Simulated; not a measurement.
# AgO: from the listed structure to its properties, part 3 of 3

Aim: for AgO, relax cell and atoms.

DFT r2SCAN, scalar-relativistic, plane waves, PAW. Earlier steps stand in the parts before.

## Step 4: Relaxing cell and atoms

Input file input.yaml:

```yaml
crystal:
  lattice:
    - [2.522705678, -1.9982143001, 0.2287269943]
    - [2.522705678, 1.9982143001, 0.2287269943]
    - [-1.0149643578, 0.0, 5.4773206536]
  atoms:
    - { symbol: Ag, position: [0.0, 0.5, 0.0] }
    - { symbol: Ag, position: [0.5, 0.0, 0.5] }
    - { symbol: O, position: [0.9652807435, 0.0347192565, 0.25] }
    - { symbol: O, position: [0.0347192565, 0.9652807435, 0.75] }
basis:
  ecutwfc: 500
kpoints:
  mp_grid: { grid: [14, 14, 8] }
hamiltonian:
  xc: r2scan
scf:
  occupations: { method: gaussian, width: 0.1 }
output:
  forces: true
  stress: true
  eigenvalues: true
relax:
  adjacent_minimum: "off"
  f_tol: 0.005
  max_steps: 80
  cell: { stress_tol: 0.05 }
```

Command:

```bash
dft run input.yaml --threads 1 --pin off --max-ram 2560MiB --backend cpu --events-out ev --progress --plain --runs-dir out
```

Standard output:

```text
Warning: RAYON_NUM_THREADS=1 ignored (pool sized by the plan → 1); use --threads N
Engine: dft, aarch64-unknown-linux-gnu
Pseudopotentials: kind: paw
Pseudopotential: Ag, paw, valence charge 19, recommended cutoff 500 eV (meta_gga), Ag.paw
Pseudopotential: O, paw, valence charge 6, recommended cutoff 500 eV (meta_gga), O.paw
Functional definition: r2SCAN
  parameter k0 = 0.174
  parameter k1 = 0.065
  parameter a1 = 4.9479
  exchange = r2scan_x(k0 = k0, k1 = k1, a1 = a1)
  correlation = r2scan_c
Crystal: 4 atoms, lattice volume = 56.149 Å³
Basis set: ecut = 500 eV, 1415 PW (Γ), exchange–correlation on 96×96×180 points (64 copies of the dense FFT grid, shifted against one another)
Bands: 30, of which v1, the nominal top of the filled ones, is band 25 counted from 1 (24 counted from 0)
Symmetry: 4 space group operations
Space group: C2/c (ITA 15), of the structure as read, at distance tolerance 3.8e-5 Å
k-points: 429 of 1568
Non-local potential: Ag, projectors of the file, l = 0: 3, l = 1: 2, l = 2: 2, l = 3: 1
Non-local potential: O, projectors of the file, l = 0: 2, l = 1: 2, l = 2: 1
PAW form: soft (Blöchl's): semilocal exchange-correlation on the pseudo side does not see the compensation charge
PAW frozen core: Ag, regenerated for the run's functional (the file was generated under x = pbe(κ = 0.804, μ = 0.2195149727645171), c = pbe(β = 0.06672455060314922))
PAW frozen core: O, regenerated for the run's functional (the file was generated under x = pbe(κ = 0.804, μ = 0.2195149727645171), c = pbe(β = 0.06672455060314922))
PAW one-centre angular grid: Ag, 590 points (default); XC on 160 Gauss nodes
PAW one-centre angular grid: O, 302 points (default); XC on 160 Gauss nodes
Initial density: superposition of atomic densities (neutral atoms: chi_scale 0, normalization atom), corrected by the library's trained network
Initial wavefunctions: pseudopotential atomic-orbital guess
Functional: x = r2scan, c = r2scan; τ floored in thin density (d = 2e-4 eV/Å³)
SCF iter   1: F=—  HF=-16340.437031 eV  |F-HF|=—  |Δ(HF+E_count)|=         —  Δρ=1.04e-2  dr2=2.58e-2  dr2_τ=7.54e-2  ethr=1.77e-3  ⟨swp⟩=5.3  Hψ=44836  notcnv=0
preconditioner: auto → LDOS  [metal: Δε(μ)=0.004 eV  Ē_g=11.559 eV  σ=0.100 eV  W_gap=0.02  n_scr=20 (ndim 8)  ℏωp=28.9 eV  f_vac=0.033  D(μ)=1.98/eV (n_scr^D=18)  β→1.0]
SCF iter   2: F=—  HF=-16340.462602 eV  |F-HF|=—  |Δ(HF+E_count)|=   2.56e-2  Δρ=4.10e-3  dr2=7.87e-3  dr2_τ=4.09e-4  ethr=5.17e-5  ⟨swp⟩=2.0  Hψ=25547  notcnv=0  defer=193
SCF iter   3: F=—  HF=-16340.461068 eV  |F-HF|=—  |Δ(HF+E_count)|=   1.53e-3  Δρ=1.81e-3  dr2=1.58e-3  dr2_τ=6.78e-5  ethr=1.57e-5  ⟨swp⟩=2.0  Hψ=21285  notcnv=0  defer=193
SCF iter   4: F=—  HF=-16340.460720 eV  |F-HF|=—  |Δ(HF+E_count)|=   3.49e-4  Δρ=7.31e-4  dr2=2.72e-4  dr2_τ=2.17e-5  ethr=3.16e-6  ⟨swp⟩=2.1  Hψ=19143  notcnv=0  defer=193
SCF iter   5: F=—  HF=-16340.460674 eV  |F-HF|=—  |Δ(HF+E_count)|=   4.57e-5  Δρ=3.08e-4  dr2=5.41e-5  dr2_τ=1.03e-6  ethr=5.45e-7  ⟨swp⟩=1.3  Hψ=14356  notcnv=0  defer=193
SCF iter   6: F=—  HF=-16340.460659 eV  |F-HF|=—  |Δ(HF+E_count)|=   1.48e-5  Δρ=4.72e-5  dr2=1.31e-6  dr2_τ=2.70e-8  ethr=1.08e-7  ⟨swp⟩=2.6  Hψ=18073  notcnv=0  defer=193
SCF iter   7: F=-16340.460659 eV  HF=-16340.460659 eV  |F-HF|=1.20e-8  |Δ(HF+E_count)|=   2.35e-7  Δρ=5.37e-6  dr2=1.56e-8  dr2_τ=3.93e-10  ethr=2.00e-10  ⟨swp⟩=5.0  Hψ=56137  notcnv=0
SCF 1 converged in 7 iterations: F = -16340.460659 eV  dr2 = 1.56e-8
relax step   1: F+E_penalty+E_count = -16340.46065886 eV  Δ(F+E_penalty+E_count) = +0.000e0 eV  max|allowed force component| = 1.648e-2 eV/Å  Δτ_max = 0.0000 Å  P = +0.296 GPa  Ω = 56.149 Å³  (7 SCF iters, dr2 threshold 1.00e-7 eV, accepted)
Crystal: 4 atoms, lattice volume = 56.370 Å³
Initial density: handed on by an earlier stage of this run
Initial wavefunctions: those handed on with the density
iter 1 solved again at ethr=8.29e-8 eV; its pass at ethr=3.10e-3 eV (dr2=4.14e-5 eV) is discarded
SCF iter   1: F=—  HF=-16340.458870 eV  |F-HF|=—  |Δ(HF+E_count)|=         —  Δρ=5.56e-4  dr2=7.82e-5  dr2_τ=2.66e-3  ethr=8.29e-8  ⟨swp⟩=3.0  Hψ=61765  notcnv=0
eigensolver tolerance schedule calibrated: the retry pair's looser diagonalisation under-reported the residual by θ = 0.47 (0.10/decade); ethr = c·dr2/N_el runs at the constant in force after the calibration composes with the one it found (an armed cap, an earlier calibration), c = 9.4e-2
preconditioner: auto → LDOS  [metal: Δε(μ)=0.001 eV  Ē_g=11.485 eV  σ=0.100 eV  W_gap=0.01  n_scr=20 (ndim 8)  ℏωp=28.8 eV  f_vac=0.041  D(μ)=1.99/eV (n_scr^D=18)  β→1.0]
SCF iter   2: F=—  HF=-16340.461279 eV  |F-HF|=—  |Δ(HF+E_count)|=   2.41e-3  Δρ=4.81e-4  dr2=9.46e-5  dr2_τ=5.36e-6  ethr=8.29e-8  ⟨swp⟩=2.7  Hψ=24179  notcnv=0
SCF iter   3: F=—  HF=-16340.461254 eV  |F-HF|=—  |Δ(HF+E_count)|=   2.50e-5  Δρ=1.21e-4  dr2=5.89e-6  dr2_τ=3.95e-7  ethr=8.29e-8  ⟨swp⟩=2.0  Hψ=22603  notcnv=0
SCF iter   4: F=—  HF=-16340.461254 eV  |F-HF|=—  |Δ(HF+E_count)|=   3.03e-7  Δρ=3.75e-5  dr2=6.10e-7  dr2_τ=3.82e-8  ethr=1.11e-8  ⟨swp⟩=2.0  Hψ=23613  notcnv=0
SCF iter   5: F=-16340.461254 eV  HF=-16340.461254 eV  |F-HF|=5.63e-8  |Δ(HF+E_count)|=   9.65e-8  Δρ=1.27e-5  dr2=7.68e-8  dr2_τ=3.84e-9  ethr=7.56e-10  ⟨swp⟩=5.0  Hψ=50150  notcnv=0
SCF 2 converged in 5 iterations: F = -16340.461254 eV  dr2 = 7.68e-8
relax step   2: F+E_penalty+E_count = -16340.46125386 eV  Δ(F+E_penalty+E_count) = -5.950e-4 eV  max|allowed force component| = 8.271e-3 eV/Å  Δτ_max = 0.0020 Å  P = -0.003 GPa  Ω = 56.370 Å³  energy of the carried Pulay correction = -1.340e-4 eV  (5 SCF iters, dr2 threshold 4.00e-7 eV, accepted)
Crystal: 4 atoms, lattice volume = 56.896 Å³
Basis set: ecut = 500 eV, 1435 PW (Γ), exchange–correlation on 96×96×180 points (64 copies of the dense FFT grid, shifted against one another)
iter 1 solved again at ethr=2.04e-6 eV; its pass at ethr=3.10e-3 eV (dr2=1.02e-3 eV) is discarded
SCF iter   1: F=—  HF=-16340.434553 eV  |F-HF|=—  |Δ(HF+E_count)|=         —  Δρ=2.17e-3  dr2=1.10e-3  dr2_τ=3.69e-2  ethr=2.04e-6  ⟨swp⟩=1.9  Hψ=62464  notcnv=0
preconditioner: auto → LDOS  [metal: Δε(μ)=0.002 eV  Ē_g=11.448 eV  σ=0.100 eV  W_gap=0.01  n_scr=20 (ndim 8)  ℏωp=28.7 eV  f_vac=0.049  D(μ)=1.97/eV (n_scr^D=16)  β→1.0]
SCF iter   2: F=—  HF=-16340.462905 eV  |F-HF|=—  |Δ(HF+E_count)|=   2.84e-2  Δρ=1.50e-3  dr2=8.69e-4  dr2_τ=6.10e-5  ethr=2.04e-6  ⟨swp⟩=2.1  Hψ=25783  notcnv=0
SCF iter   3: F=—  HF=-16340.462692 eV  |F-HF|=—  |Δ(HF+E_count)|=   2.13e-4  Δρ=3.45e-4  dr2=3.33e-5  dr2_τ=4.53e-6  ethr=1.74e-6  ⟨swp⟩=2.0  Hψ=19171  notcnv=0
SCF iter   4: F=—  HF=-16340.462702 eV  |F-HF|=—  |Δ(HF+E_count)|=   9.39e-6  Δρ=1.28e-4  dr2=5.85e-6  dr2_τ=5.08e-7  ethr=6.65e-8  ⟨swp⟩=2.8  Hψ=23822  notcnv=0
SCF iter   5: F=-16340.462701 eV  HF=-16340.462701 eV  |F-HF|=6.86e-8  |Δ(HF+E_count)|=   6.32e-7  Δρ=2.07e-5  dr2=1.40e-7  dr2_τ=1.03e-8  ethr=5.18e-10  ⟨swp⟩=4.0  Hψ=63270  notcnv=0
SCF 3 converged in 5 iterations: F = -16340.462701 eV  dr2 = 1.40e-7
relax step   3: F+E_penalty+E_count = -16340.46270099 eV  Δ(F+E_penalty+E_count) = -1.447e-3 eV  max|allowed force component| = 9.450e-3 eV/Å  Δτ_max = 0.0100 Å  P = -0.418 GPa  Ω = 56.896 Å³  energy of the carried Pulay correction = -4.512e-4 eV  (5 SCF iters, dr2 threshold 2.59e-7 eV, accepted)
[... from here on, the SCF cycles and remarks between the steps are left out ...]
relax step   4: F+E_penalty+E_count = -16340.46457732 eV  Δ(F+E_penalty+E_count) = -1.876e-3 eV  max|allowed force component| = 1.936e-2 eV/Å  Δτ_max = 0.0218 Å  P = -0.625 GPa  Ω = 57.514 Å³  energy of the carried Pulay correction = -8.201e-4 eV  (6 SCF iters, dr2 threshold 4.00e-7 eV, accepted)
relax step   5: F+E_penalty+E_count = -16340.46659646 eV  Δ(F+E_penalty+E_count) = -2.019e-3 eV  max|allowed force component| = 5.327e-3 eV/Å  Δτ_max = 0.0368 Å  P = -0.639 GPa  Ω = 58.068 Å³  energy of the carried Pulay correction = -1.147e-3 eV  (6 SCF iters, dr2 threshold 4.00e-7 eV, accepted)
relax step   6: F+E_penalty+E_count = -16340.46782297 eV  Δ(F+E_penalty+E_count) = -1.227e-3 eV  max|allowed force component| = 3.963e-3 eV/Å  Δτ_max = 0.0185 Å  P = -0.310 GPa  Ω = 58.026 Å³  energy of the carried Pulay correction = -1.122e-3 eV  (6 SCF iters, dr2 threshold 4.00e-7 eV, accepted)
relax step   7: F+E_penalty+E_count = -16340.46836707 eV  Δ(F+E_penalty+E_count) = -5.441e-4 eV  max|allowed force component| = 3.530e-3 eV/Å  Δτ_max = 0.0169 Å  P = -0.114 GPa  Ω = 57.986 Å³  energy of the carried Pulay correction = -1.099e-3 eV  (5 SCF iters, dr2 threshold 4.00e-7 eV, accepted)
relax step   8: F+E_penalty+E_count = -16340.46875279 eV  Δ(F+E_penalty+E_count) = -3.857e-4 eV  max|allowed force component| = 1.180e-3 eV/Å  Δτ_max = 0.0145 Å  P = -0.025 GPa  Ω = 57.914 Å³  energy of the carried Pulay correction = -1.056e-3 eV  (5 SCF iters, dr2 threshold 9.17e-8 eV, accepted)
relax step   9: F+E_penalty+E_count = -16340.46881805 eV  Δ(F+E_penalty+E_count) = -6.526e-5 eV  max|allowed force component| = 1.907e-3 eV/Å  Δτ_max = 0.0103 Å  P = -0.001 GPa  Ω = 57.899 Å³  energy of the carried Pulay correction = -1.048e-3 eV  (7 SCF iters, accepted)
relax step  10: F+E_penalty+E_count = -16340.46883423 eV  Δ(F+E_penalty+E_count) = -1.618e-5 eV  max|allowed force component| = 1.638e-3 eV/Å  Δτ_max = 0.0007 Å  P = +0.028 GPa  Ω = 57.879 Å³  energy of the carried Pulay correction = -1.036e-3 eV  (7 SCF iters, accepted)
relax step  11: F+E_penalty+E_count = -16340.47129322 eV  Δ(F+E_penalty+E_count) = -2.459e-3 eV  max|allowed force component| = 1.729e-3 eV/Å  Δτ_max = 0.0000 Å  P = +0.078 GPa  Ω = 57.879 Å³  stress off target by 1.54e-1 GPa  SCF on the basis re-selected at this cell (its energy is not comparable with the rows above)  (6 SCF iters)
relax step  12: F+E_penalty+E_count = -16340.47189300 eV  Δ(F+E_penalty+E_count) = -5.998e-4 eV  max|allowed force component| = 1.259e-3 eV/Å  Δτ_max = 0.0046 Å  P = -0.050 GPa  Ω = 58.041 Å³  energy of the carried Pulay correction = -7.499e-5 eV  (6 SCF iters, dr2 threshold 5.96e-8 eV, accepted)
relax step  13: F+E_penalty+E_count = -16340.47207235 eV  Δ(F+E_penalty+E_count) = -1.793e-4 eV  max|allowed force component| = 3.217e-3 eV/Å  Δτ_max = 0.0017 Å  P = -0.075 GPa  Ω = 58.110 Å³  energy of the carried Pulay correction = -9.513e-5 eV  (6 SCF iters, dr2 threshold 2.40e-8 eV, accepted)
relax step  14: F+E_penalty+E_count = -16340.47210181 eV  Δ(F+E_penalty+E_count) = -2.946e-5 eV  max|allowed force component| = 1.900e-3 eV/Å  Δτ_max = 0.0002 Å  P = -0.014 GPa  Ω = 58.077 Å³  energy of the carried Pulay correction = -7.637e-5 eV  (4 SCF iters, dr2 threshold 2.61e-8 eV, accepted)
iter 1 solved again at ethr=6.27e-8 eV; its pass at ethr=3.10e-3 eV (dr2=3.13e-5 eV) is discarded
SCF iter   1: F=—  HF=-16340.472240 eV  |F-HF|=—  |Δ(HF+E_count)|=         —  Δρ=2.34e-4  dr2=1.26e-6  dr2_τ=8.01e-6  ethr=6.27e-8  ⟨swp⟩=3.0  Hψ=79209  notcnv=0
SCF iter   2: F=—  HF=-16340.472309 eV  |F-HF|=—  |Δ(HF+E_count)|=   6.89e-5  Δρ=1.20e-5  dr2=3.52e-8  dr2_τ=5.67e-9  ethr=2.52e-9  ⟨swp⟩=2.0  Hψ=20243  notcnv=0
SCF iter   3: F=—  HF=-16340.472309 eV  |F-HF|=—  |Δ(HF+E_count)|=   1.86e-8  Δρ=4.71e-6  dr2=9.42e-9  dr2_τ=8.86e-10  ethr=7.04e-11  ⟨swp⟩=2.0  Hψ=22907  notcnv=0
SCF iter   4: F=—  HF=-16340.472309 eV  |F-HF|=—  |Δ(HF+E_count)|=   2.38e-9  Δρ=1.43e-6  dr2=8.61e-10  dr2_τ=7.00e-11  ethr=1.88e-11  ⟨swp⟩=2.3  Hψ=21317  notcnv=0
SCF iter   5: F=—  HF=-16340.472309 eV  |F-HF|=—  |Δ(HF+E_count)|=  1.78e-10  Δρ=5.67e-7  dr2=1.77e-10  dr2_τ=1.01e-11  ethr=1.72e-12  ⟨swp⟩=2.5  Hψ=20471  notcnv=0
SCF iter   6: F=-16340.472309 eV  HF=-16340.472309 eV  |F-HF|=2.18e-11  |Δ(HF+E_count)|=  3.09e-11  Δρ=2.28e-7  dr2=2.48e-11  dr2_τ=1.09e-12  ethr=1.00e-12  ⟨swp⟩=4.0  Hψ=42376  notcnv=0
SCF 15 converged in 6 iterations: F = -16340.472309 eV  dr2 = 2.48e-11
relax step  15: F+E_penalty+E_count = -16340.47230899 eV  Δ(F+E_penalty+E_count) = -2.072e-4 eV  max|allowed force component| = 1.887e-3 eV/Å  Δτ_max = 0.0000 Å  P = -0.011 GPa  Ω = 58.077 Å³  stress off target by 3.60e-2 GPa  SCF on the basis re-selected at this cell (its energy is not comparable with the rows above)  (6 SCF iters)
basis re-selected at this cell: Δ(F+E_penalty+E_count) = -2.072e-4 eV, ΔP = +0.003 GPa vs the last step (what re-selecting the basis moved, of the pressure what is left beyond the Pulay correction that the steps carried, after the strain that the cell walked since its last selection, with what the two solves' SCF thresholds leave and, on support functions, any second-order correction that the steps lacked; it is no measure of the basis error at this ecutwfc). This SCF's stress stands 3.60e-2 GPa from its target on what of the cell is left free (relax.cell.stress_tol is 5.00e-2 GPa) and its largest allowed force component is 1.89e-3 eV/Å (relax.f_tol is 5.00e-3 eV/Å): within both
SCF converged after 6 iterations
Free energy (F): -16340.472309 eV
Harris-Foulkes:  -16340.472309 eV  (|F-HF|=2.18e-11)
Internal energy: -16340.462534 eV  (E = F + TS)
E sigma→0 (E₀):  -16340.467422 eV
Entropy (-TS):   -0.009775 eV (-2.444 meV/atom)
Fermi energy:    10.769574 eV
--- Per-component energies (eV) ---
  E_band       = -719.846185
  E_kinetic    = 1398.246092
  E_local      = -6065.553864  (includes V_loc(G=0)·N_el)
  E_nonlocal   = 260.018957
  E_hartree    = 2645.300201
  E_xc         = -499.799362
  E_vxc        = -731.480656  (∫ρ·V_xc dr)
  E_paw        = -8161.367642  (= ΣΔE_a)
  E_vpaw       = -922.650599  (= ΣTr[D̂ρ^β])
  E_aug_tail   = 0.002066  (compensation charges beyond the density's cutoff)
  E_vtau       = 50.971218  (kinetic-family band-sum trace: ∫τ·v_τ [+ j·A + Jᵃ·Aᵃ] dr)
  E_ewald      = -5916.226479
  E_core_change = -1.082503  (= ΣΔE_core)
  E_smearing   = -0.009775  (= −TS)
  E_closure    = 0.000000  (closes the sum)
  Σ components = -16340.472309   (vs F -16340.472309, Δ=0.00e0)
--- Forces (eV/Å), atoms counted from 1 ---
  atom   1  Ag    -0.00000000     0.00000000    -0.00000000
  atom   2  Ag    -0.00000000     0.00000000     0.00000000
  atom   3  O      0.00000000     0.00188678     0.00000000
  atom   4  O      0.00000000    -0.00188678     0.00000000
  max |Σ_I F_I| component: 2.17e-19 eV/Å
--- Stress (GPa, compression-positive) ---
       -0.027895       0.000000       0.015289
        0.000000       0.002578       0.000000
        0.015288       0.000000      -0.007326
  P = ⅓ Tr σ = -0.0109 GPa (-0.109 kbar)
--- Band table (eV; the first three rows and the last of 429) ---
  k-point 0: bands = ["-83.4738", "-83.4731", "-46.1316", "-46.1314", "-46.1243", "-46.1090", "-45.9695", "-45.9693", "-9.1846", "-8.2752", "2.9912", "4.3223", "4.3570", "5.8795", "6.0440", "6.4965", "7.0881", "7.1022", "7.1218", "7.2250", "7.4211", "7.4221", "8.2267", "8.5555", "11.4961", "11.5355", "11.8383", "16.2680", "18.0233", "23.8854"]
  k-point 1: bands = ["-83.4738", "-83.4731", "-46.1315", "-46.1314", "-46.1237", "-46.1096", "-45.9695", "-45.9693", "-9.1540", "-8.3147", "3.1030", "4.3398", "4.3724", "5.8467", "6.0550", "6.4166", "6.8127", "6.8203", "7.0933", "7.2197", "7.7491", "7.7593", "8.1231", "8.4997", "11.4305", "11.4682", "12.0662", "15.9424", "18.4852", "23.9056"]
  k-point 2: bands = ["-83.4737", "-83.4732", "-46.1315", "-46.1314", "-46.1220", "-46.1113", "-45.9695", "-45.9694", "-9.0654", "-8.4248", "3.4255", "4.3855", "4.4118", "5.6487", "6.0842", "6.2604", "6.4781", "6.4797", "7.1079", "7.2047", "7.9606", "8.1849", "8.1990", "8.3522", "11.2596", "11.2917", "12.6208", "15.3396", "19.4760", "23.9730"]
  k-point 428: bands = ["-83.4714", "-83.4714", "-46.1551", "-46.1551", "-46.1117", "-46.1117", "-45.9881", "-45.9881", "-8.4719", "-8.4719", "4.8612", "4.8612", "4.9421", "4.9421", "5.1018", "5.1018", "6.4982", "6.4982", "7.2537", "7.2537", "8.3816", "8.3816", "8.7960", "8.7960", "10.1023", "10.1023", "15.4621", "15.4621", "20.7575", "20.7575"]
--- Relaxed structure (13 steps of the walk, 13 accepted, 2 SCFs on fresh bases) ---
  F+E_penalty+E_count = -16340.47230899 eV   max|allowed force component| = 1.887e-3 eV/Å   (the final SCF, on the basis selected at the relaxed cell)
  cell:  # Å, volume = 58.0769 Å³
    - [2.2841149813340116, -2.2729255996236186, 0.3082702066599404]
    - [2.2841149813340116, 2.2729255996236186, 0.3082702066599404]
    - [-0.7476365326683352, 3.3543619123896615e-18, 5.492427356658704]
  atoms:
    - { symbol: Ag, position: [9.540979117872439e-18, 0.5, -3.469446951953614e-18] }
    - { symbol: Ag, position: [0.5, 1.3877787807814457e-17, 0.5] }
    - { symbol: O, position: [0.9997482057571558, 0.0002517942428444109, 0.25] }
    - { symbol: O, position: [0.00025179424284443863, 0.9997482057571558, 0.7499999999999999] }
```

It took 20 min on 1 thread of Arm Neoverse V1, shared host; peak memory 1 GiB.

Relaxation path:

| step | E - E(step 1) (eV/cell) | largest force component (eV/Å) | pressure (GPa) | volume (Å³) |
| --- | --- | --- | --- | --- |
| 1 | 0.0000 | 0.0165 | 0.30 | 56.15 |
| 2 | -0.0006 | 0.0083 | 0.00 | 56.37 |
| 3 | -0.0020 | 0.0095 | -0.42 | 56.90 |
| 4 | -0.0039 | 0.0194 | -0.62 | 57.51 |
| 5 | -0.0059 | 0.0053 | -0.64 | 58.07 |
| 6 | -0.0072 | 0.0040 | -0.31 | 58.03 |
| 7 | -0.0077 | 0.0035 | -0.11 | 57.99 |
| 8 | -0.0081 | 0.0012 | -0.03 | 57.91 |
| 9 | -0.0082 | 0.0019 | 0.00 | 57.90 |
| 10 | -0.0082 | 0.0016 | 0.03 | 57.88 |
| 11 | -0.0106 | 0.0017 | 0.08 | 57.88 |
| 12 | -0.0112 | 0.0013 | -0.05 | 58.04 |
| 13 | -0.0114 | 0.0032 | -0.08 | 58.11 |
| 14 | -0.0114 | 0.0019 | -0.01 | 58.08 |
| 15 | -0.0117 | 0.0019 | -0.01 | 58.08 |

Step 1 is the start. Steps 11, 15 each repeat the geometry before them on a plane-wave basis chosen anew, so the energy can jump there without any move.

Lengths and angles in the start's conventional setting:

|  | before | after | change |
| --- | --- | --- | --- |
| a (Å) | 5.066 | 4.610 | -9.0 % |
| b (Å) | 3.996 | 4.546 | +13.7 % |
| c (Å) | 5.571 | 5.543 | -0.5 % |
| β (°) | 95.32 | 90.07 | -5.5 % |
| volume (Å³/atom) | 14.04 | 14.52 | +3.4 % |
| shortest distance (Å) | 2.124 | 2.130 | +0.3 % |
| space group (0.01 Å) | C2/c | Cccm | changed |

The run keeps the 4 symmetry operations of the start, so it could not have lowered the symmetry.

## Step 5: What came out

The summary covers parts 1 to 3. Changes of volume or cell count from the first structure of part 1.

| quantity | value |
| --- | --- |
| relaxed cell (conventional) | a = 4.546 Å, b = 4.610 Å, c = 5.543 Å, α = 90.00°, β = 90.00°, γ = 90.00° |
| space group (0.01 Å) | Cccm (No. 66) |
| volume | 14.52 Å³/atom |
| formation energy (elements from runs with the same settings, not shown) | -0.15 eV/atom |

**Reading.** The cell grew by 8.9 % in volume on relaxing. The shape changed too: the edges of the input's cell moved by -4.9, -4.9, +0.9 %. The final runs have no spin polarisation, so a magnetic state may lie lower.
